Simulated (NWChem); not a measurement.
**CH2N2 (cyanamide): levels of theory compared**

We compute a comparison of 4 runs (HF/3-21G, SVWN5/def2-TZVP, B3LYP/6-31G*, MP2/def2-TZVP) of CH2N2 (cyanamide). 

Program for the calculation: NWChem 7.3.0.

4 further runs of the same task are left out: 2 that didn't finish, 2 set aside as unsound or not needed. Runs told in other sessions of the task aren't counted.

**What is known from experiment.**

The gas-phase rotational constants are averages over the 0⁺ and 0⁻ substates of the NH₂ inversion, in Watson's S reduction, with uncertainties of one standard deviation. For the main isotopolog, a refit of earlier rotational and far-infrared lines gives A = 308298.054 ± 0.066, B = 10121.20526 ± 0.00019 and C = 9866.29177 ± 0.00019 MHz, quoted in [1]. Millimetre and submillimetre spectra at room temperature, on samples of natural isotopic composition, give B = 9845.1117 and C = 9604.1886 MHz for H₂¹⁵NCN, and B = 9794.5453 and C = 9555.5977 MHz for H₂NC¹⁵N, all to better than 0.001 MHz [1]. For H₂N¹³CN, where the fit includes earlier lines, B = 10117.0787 ± 0.0009 and C = 9862.3493 ± 0.0011 MHz [1]. Substitution at carbon thus lowers B by only about 4 MHz, against 276 MHz at the amino nitrogen and 327 MHz at the nitrile nitrogen, as expected for a carbon atom close to the centre of mass. A is much less tightly fixed in the ¹⁵N species, at 307820 ± 24 MHz for H₂¹⁵NCN and 308329 ± 24 MHz for H₂NC¹⁵N [1]; the latter agrees with the main isotopolog within about 1.3 standard deviations.

The 0⁺ to 0⁻ tunneling splitting of the main isotopolog is 1486004.28 ± 0.18 MHz, or roughly 50 cm⁻¹, from the same refit [1]. Fits of the rotational spectra give 1460174 ± 120 MHz for H₂¹⁵NCN, 1486116 ± 120 MHz for H₂NC¹⁵N and 1486522 ± 66 MHz for H₂N¹³CN [1]. Among these three heavy-atom substitutions, only that at the amino nitrogen, which takes part directly in the inversion, changes the splitting by more than one per cent. A compiled inversion barrier of 2.03 kcal/mol, from microwave spectroscopy [5], is an old, model-dependent value; later work puts the barrier lower, near 1.4 kcal/mol.

The dipole component along a is 4.25 ± 0.02 D in the 0⁺ state, and that in 0⁻ is equal to it within the uncertainty; a c-type transition moment of 0.91 ± 0.02 D connects the two states (earlier measurements quoted in [1]). A compiled total dipole moment is 4.27 D, with a lower accuracy grade [4].

Compiled values put the first ionisation energy at 10.4 eV [2] and the proton affinity at 805.6 kJ/mol [3]. The zero-point energy of the added bond makes the proton affinity smaller than the bare electronic energy difference, by roughly 30 kJ/mol.

Sources

[1] "Laboratory spectroscopic study of the $^{15}$N isotopomers of cyanamide, H$_2$NCN, and a search for them toward IRAS 16293$-$2422 B" (2019, arXiv:1901.00421)
[2] a printed reference work, on gas-phase proton affinities and ionisation energies
[3] a printed reference work, on gas-phase proton affinities of small molecules
[4] a printed reference work, on gas-phase electric dipole moments of small molecules
[5] a printed reference work, on pyramidal nitrogen inversion barriers and tunneling splittings

The runs below aren't set against these values.

## 1. Starting point

CH2N2 has 5 atoms, charge 0, and is taken as a singlet. SMILES: `N#CN`. One bond was lengthened or shortened from a relaxed shape.

Bond lengths: N1–C2 1.154 Å, C2–N3 1.736 Å, N3–H4 1.009 Å, N3–H5 1.009 Å. Angles: N1–C2–N3 177.4°, C2–N3–H4 115.2°, C2–N3–H5 115.2°, H4–N3–H5 113.6°.

## 2. A single-point energy at HF/3-21G (run 1)

File struct.xyz:

```xyz
5
CH2N2 hf
N      0.515226    -1.521827     1.650041
C      0.284156    -0.775087     0.800881
N     -0.007960     0.313840    -0.518670
H     -0.900000     0.205110    -0.976640
H      0.243420     1.275350    -0.346570
```

File struct.nw:

```
start struct
title "CH2N2 hf"
memory stack 880 mb heap 220 mb global 1100 mb

geometry noautosym nocenter noautoz
   load struct.xyz
end

basis spherical bse
   * library 3-21G
end

scf
   thresh 1e-08
   maxiter 80
   print medium
end

task scf energy
```

Run with:

```console
$ nwchem struct.nw > struct.out
```

What it wrote:

```text
[...]
  functions       =    31
[...]
  wavefunction    = RHF
[...]
         Total SCF energy =   -147.008479242233
      One-electron energy =   -304.833203304227
      Two-electron energy =    104.277349664286
 Nuclear repulsion energy =     53.547374397709
        Time for solution =      0.3s
[...]
```

Wall time 0.8 s (1 thread of Intel Xeon 6975P-C (Granite Rapids), shared host); peak memory 0.1 GiB.

## 3. The energy at SVWN5/def2-TZVP (run 2)

File run.py:

```python
from ase import Atoms
from ase.calculators.nwchem import NWChem

mol = Atoms(['N', 'C', 'N', 'H', 'H'], positions=[
    [0.515226, -1.521827, 1.650041],
    [0.284156, -0.775087, 0.800881],
    [-0.007960, 0.313840, -0.518670],
    [-0.900000, 0.205110, -0.976640],
    [0.243420, 1.275350, -0.346570],
])

calc = NWChem(
    label='ch2n2',
    theory='dft',
    memory='2200 mb',
    basis='def2-TZVP',
    basispar='spherical bse',
    dft={'xc': 'slater vwn_5', 'mult': '1', 'grid': 'fine', 'convergence': 'energy 1e-08', 'iterations': '100', 'mulliken': None, 'print': 'low'},
    task='energy',
)
mol.calc = calc

print(f"energy = {mol.get_potential_energy():.6f} eV")
```

Run with:

```console
$ export ASE_NWCHEM_COMMAND="nwchem PREFIX.nwi > PREFIX.nwo"
$ python run.py
```

What it wrote:

```text
energy = -4014.489201 eV
```

The calculator wrote ch2n2.nwi:

```
title "ch2n2"

permanent_dir ch2n2

scratch_dir ch2n2

start ch2n2

geometry units angstrom nocenter noautosym noautoz
  N  5.1522599999999996e-01 -1.5218270000000000e+00 1.6500410000000001e+00
  C  2.8415600000000002e-01 -7.7508699999999997e-01 8.0088099999999995e-01
  N  -7.9600000000000001e-03 3.1384000000000001e-01 -5.1866999999999996e-01
  H  -9.0000000000000002e-01 2.0510999999999999e-01 -9.7663999999999995e-01
  H  2.4342000000000000e-01 1.2753500000000000e+00 -3.4656999999999999e-01
end

memory 2200 mb

basis spherical bse noprint
   * library def2-TZVP
end

dft
  xc slater vwn_5
  mult 1
  grid fine
  convergence energy 1e-08
  iterations 100
  mulliken
  print low
end

task dft energy
```

ch2n2.nwo:

```text
Northwest Computational Chemistry Package (NWChem) 7.3.0
             --------------------------------------------------------

           Job information
           ---------------

    nwchem branch   = 7.3.0
    use scalapack   = T
    input           = ch2n2.nwi
    prefix          = ch2n2.
    data base       = ch2n2/ch2n2.db
    status          = startup
    nproc           =        1

           Memory information
           ------------------

[... 5 lines left out ...]
    hardfail = no
[... 38 lines left out ...]
            Nuclear Dipole moment (a.u.)
[... 76 lines left out ...]
         Total DFT energy =     -147.529758234916
[... 1 line left out ...]
           Coulomb energy =      123.731661898046
[... 1 line left out ...]
 Nuclear repulsion energy =       53.547374397709
[... 17 lines left out ...]
     -------------------------------------------
      Total Density - Lowdin Population Analysis
     -------------------------------------------

    Atom       Charge   Shell Charges
 -----------   ------   -------------------------------------------------------
    1 N    7     6.95   0.88  1.07  0.49  0.54  0.34  1.28  1.45  0.78  0.01  0.10  0.02
    2 C    6     6.19   0.90  1.04  0.40  0.37  0.20  1.08  1.21  0.58  0.03  0.32  0.06
    3 N    7     7.19   0.88  1.07  0.47  0.49  0.25  1.35  1.60  0.99  0.00  0.07  0.00
    4 H    1     0.84   0.25  0.35  0.12  0.12
    5 H    1     0.84   0.25  0.35  0.12  0.12

 Task  times  cpu:        9.8s     wall:        9.8s
 Total times  cpu:        9.8s     wall:        9.8s
```

Wall time 11 s (1 thread of Intel Xeon 6975P-C (Granite Rapids), shared host); peak memory 0.12 GiB.

Run 3 isn't shown in full; the table further down has it.

## 4. A single-point energy at MP2/def2-TZVP (run 4)

File test.xyz:

```xyz
5

N      0.515226    -1.521827     1.650041
C      0.284156    -0.775087     0.800881
N     -0.007960     0.313840    -0.518670
H     -0.900000     0.205110    -0.976640
H      0.243420     1.275350    -0.346570
```

File run.py:

```python
from ase.io import read
from ase.calculators.nwchem import NWChem

mol = read('test.xyz')

calc = NWChem(
    label='test',
    theory='mp2',
    memory='2200 mb',
    basis='def2-TZVP',
    basispar='spherical bse',
    scf={'nopen': '0', 'rhf': None, 'thresh': '1e-08', 'maxiter': '80'},
    mp2={'freeze': 'core 3', 'tight': None},
    task='energy',
)
mol.calc = calc

e = mol.get_potential_energy()
print(f"E = {e:.6f} eV")
```

Run with:

```console
$ export ASE_NWCHEM_COMMAND="nwchem PREFIX.nwi > PREFIX.nwo"
$ python run.py
```

What it wrote:

```text
E = -4039.337553 eV
```

The calculator wrote test.nwi:

```
title "test"

permanent_dir test

scratch_dir test

start test

geometry units angstrom nocenter noautosym noautoz
  N  5.1522599999999996e-01 -1.5218270000000000e+00 1.6500410000000001e+00
  C  2.8415600000000002e-01 -7.7508699999999997e-01 8.0088099999999995e-01
  N  -7.9600000000000001e-03 3.1384000000000001e-01 -5.1866999999999996e-01
  H  -9.0000000000000002e-01 2.0510999999999999e-01 -9.7663999999999995e-01
  H  2.4342000000000000e-01 1.2753500000000000e+00 -3.4656999999999999e-01
end

memory 2200 mb

basis spherical bse noprint
   * library def2-TZVP
end

scf
  nopen 0
  rhf
  thresh 1e-08
  maxiter 80
end
mp2
  freeze core 3
  tight
end

task mp2 energy
```

test.nwo:

```text
Northwest Computational Chemistry Package (NWChem) 7.3.0
             --------------------------------------------------------

           Job information
           ---------------

    nwchem branch   = 7.3.0
    use scalapack   = T
    input           = test.nwi
    prefix          = test.
    data base       = test/test.db
    status          = startup
    nproc           =        1

           Memory information
           ------------------

[... 5 lines left out ...]
    hardfail = no
[... 120 lines left out ...]
         Quadratically convergent ROHF
[... 15 lines left out ...]
       Final RHF  results
[... 4 lines left out ...]
      Two-electron energy =    104.598419507694
[... 30 lines left out ...]
                       ROHF Final Molecular Orbital Analysis
[... 243 lines left out ...]
          ---------------------------------------------------
                    Spin Component Scaled (SCS) MP2
          Same spin pairs                     -0.136078716670
          Same spin scaling factor             0.333333333333
          Opposite spin pairs                 -0.413781577864
          Opposite spin scaling fact.          1.200000000000
          SCS-MP2 correlation energy          -0.541897465661
          Total SCS-MP2 energy              -148.434955504403
          ---------------------------------------------------

 -----------------------
 Task  times  cpu:       17.0s     wall:       17.0s
 Total times  cpu:       17.0s     wall:       17.0s
```

Run time: 18 s. Hardware: 1 thread of Intel Xeon 6975P-C (Granite Rapids), shared host; peak memory 0.26 GiB.

## 5. The series

```
run                               level  iteration cap  module  energy (Eh)  HOMO energy (eV)  LUMO energy (eV)  HOMO–LUMO gap (eV)  wall time
  1                            HF/3-21G             80     scf  -147.008479            -11.85              3.74               15.58      0.8 s
  2                     SVWN5/def2-TZVP            100     dft  -147.529758                 –                 –                   –       11 s
  3  B3LYP/6-31G* (Cartesian functions)            100     dft  -148.711565             -7.86             -1.37                6.50      7.2 s
  4                       MP2/def2-TZVP             80     mp2  -148.442918            -12.29              2.07               14.36       18 s
```

## 6. What came out

| quantity | value |
| --- | --- |
| run 4: total energy | -148.44292 Eh |
| run 4: HOMO energy (Hartree–Fock orbitals) | -12.29 eV |
| run 4: LUMO energy (Hartree–Fock orbitals) | 2.07 eV |
| run 4: HOMO–LUMO gap (Hartree–Fock orbitals) | 14.36 eV |
| run 4: correlation energy (3 core orbitals frozen) | -549.9 mEh |

Totals of different functionals can't be ranked against each other. All runs together took 37 s, the longest 18 s.
